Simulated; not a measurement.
# AgO: from the listed structure to its properties

Aim: for AgO, relax cell and atoms.

Computed with an electronic-structure code (DFT r2SCAN, scalar-relativistic, plane waves, PAW, unless a step's input says otherwise).

**Experimental background.**

The compiled values below probably belong to the common monoclinic form of AgO. Its accepted structure is P2₁/c, with distinct Ag(I) and Ag(III) sites, whereas a tenorite-type C2/c cell makes all silver equivalent.

The compiled standard formation enthalpy is −24.3 kJ per mole of Ag₂O₂ [1], or −12.15 kJ per mole of AgO [3]. A listing of −5.8 kcal/mol at 298.15 K [2] is the same quantity per Ag₂O₂. The zero-point energy of O₂, roughly 9 kJ/mol, makes formation more exothermic than in a static calculation; that of the oxide lattice acts the other way. Neither is negligible beside so small an enthalpy.

Also per mole of Ag₂O₂, the compiled standard entropy is 117.0 J/(mol K) [6] and the heat capacity Cp 88.0 J/(mol K) [7]. The compiled Ag 3d₅/₂ binding energy is 367.6 ± 0.4 eV, with C 1s at 284.8 eV [4]. A handbook density of 7.4 g/cm³ [5] lies somewhat below the X-ray density, roughly 7.7 g/cm³, and is no fine test of cell volume.

Least certain are the values for sputtered polycrystalline films on quartz. Photoelectron yield gave an ionisation energy of about 6.2 eV at 10% oxygen flow, and a Tauc plot a direct gap of 1.4 eV at 16% [8]. Both films were identified as AgO, yet from 10% to 16% oxygen flow the gap rose from 0.8 to 1.4 eV and the ionisation energy from about 6.2 to 6.5 eV [8], so neither value safely represents the bulk crystal.

Sources

[1] a printed reference work, on standard thermodynamic properties of inorganic substances
[2] a printed reference work, on standard thermochemical properties of inorganic compounds
[3] a printed reference work, on thermochemical properties of inorganic compounds
[4] a printed reference work, on XPS reference data and peak fitting for silver
[5] a printed reference work, on battery electrode materials, theoretical capacity and cell voltage
[6] a printed reference work, on standard thermodynamic properties of chemical substances
[7] a printed reference work, on standard thermodynamic properties of inorganic substances
[8] "The effects of oxygen flow ratio on the properties of AgxO thin films grown by radio frequency magnetron sputtering" (2024, doi:10.1039/d4ra02039a)

This is context; the session makes no direct comparison.

## Step 1: Starting point

Symmetry: C2/c, No. 15, monoclinic system. The conventional cell has a = 5.852 Å, b = 3.478 Å, c = 5.495 Å, α = 90.00°, β = 107.50°, γ = 90.00°. Around Ag (site symmetry -1) lie 2 O at 2.04 Å. O (site symmetry 2) has 2 Ag at 2.04 Å in its first shell of neighbours.

As a file:

```cif
data_structure
_symmetry_space_group_name_H-M 'C2/c'
_symmetry_Int_Tables_number 15
_cell_length_a 5.8520
_cell_length_b 3.4780
_cell_length_c 5.4950
_cell_angle_alpha 90.000
_cell_angle_beta 107.500
_cell_angle_gamma 90.000
_cell_volume 106.66
loop_
_atom_site_label
_atom_site_type_symbol
_atom_site_symmetry_multiplicity
_atom_site_Wyckoff_symbol
_atom_site_fract_x
_atom_site_fract_y
_atom_site_fract_z
_atom_site_occupancy
Ag1 Ag 4 c 0.25000 0.25000 0.00000 1
O1 O 4 e 0.50000 0.58400 0.25000 1
```

The structure comes from the Crystallography Open Database.

## Step 2: Quick check of gap, pressure and forces

Input file input.yaml:

```yaml
crystal:
  lattice:
    - [2.926, -1.739, 0.0]
    - [2.926, 1.739, 0.0]
    - [-1.65238, 0.0, 5.24067]
  atoms:
    - { symbol: Ag, position: [0.0, 0.5, 0.0] }
    - { symbol: Ag, position: [0.5, 0.0, 0.5] }
    - { symbol: O, position: [0.916, 0.084, 0.25] }
    - { symbol: O, position: [0.084, 0.916, 0.75] }
basis:
  ecutwfc: 500
kpoints:
  mp_grid: { grid: [6, 6, 4] }
hamiltonian:
  xc: r2scan
scf:
  occupations: { method: gaussian, width: 0.1 }
output:
  forces: true
  stress: true
  eigenvalues: true
```

Command:

```bash
dft run input.yaml --threads 1 --pin off --max-ram 2560MiB --backend cpu --events-out ev --progress --plain --runs-dir out
```

Standard output, cut to the lines that bear on the results:

```text
Warning: RAYON_NUM_THREADS=1 ignored (pool sized by the plan → 1); use --threads N
[...]
Pseudopotentials: kind: paw
Pseudopotential: Ag, paw, valence charge 19, recommended cutoff 500 eV (meta_gga), Ag.paw
Pseudopotential: O, paw, valence charge 6, recommended cutoff 500 eV (meta_gga), O.paw
Functional definition: r2SCAN
[...]
Crystal: 4 atoms, lattice volume = 53.332 Å³
Basis set: ecut = 500 eV, 1363 PW (Γ), exchange–correlation on 100×100×180 points (64 copies of the dense FFT grid, shifted against one another)
Bands: 30, of which v1, the nominal top of the filled ones, is band 25 counted from 1 (24 counted from 0)
Symmetry: 4 space group operations
Space group: C2/c (ITA 15), of the structure as read, at distance tolerance 3.8e-5 Å
[...]
SCF converged after 8 iterations
Free energy (F): -16340.117059 eV
[...]
E sigma→0 (E₀):  -16340.112503 eV
Entropy (-TS):   -0.009113 eV (-2.278 meV/atom)
Fermi energy:    11.772567 eV
[...]
--- Forces (eV/Å), atoms counted from 1 ---
  atom   1  Ag    -0.00000000     0.00000000     0.00000000
  atom   2  Ag     0.00000000    -0.00000000     0.00000000
  atom   3  O      0.00000000     0.70258270    -0.00000000
  atom   4  O     -0.00000000    -0.70258270     0.00000000
[...]
--- Stress (GPa, compression-positive) ---
       -6.891328      -0.000000       7.099728
       -0.000000       2.985321       0.000000
        7.099726       0.000000       3.855578
  P = ⅓ Tr σ = -0.0168 GPa (-0.168 kbar)
--- Band table (eV; the first three rows and the last of 47) ---
[...]
```

It took 11 s on 1 thread of Arm Neoverse V1, shared host; peak memory 0.47 GiB.

The probe gives pressure 0.0 GPa, largest force 0.70 eV/Å, gap on this mesh none (metal). With stress or forces this large, a rough relaxation on a coarse mesh goes ahead of the careful one.

[end of part 1 of 3]
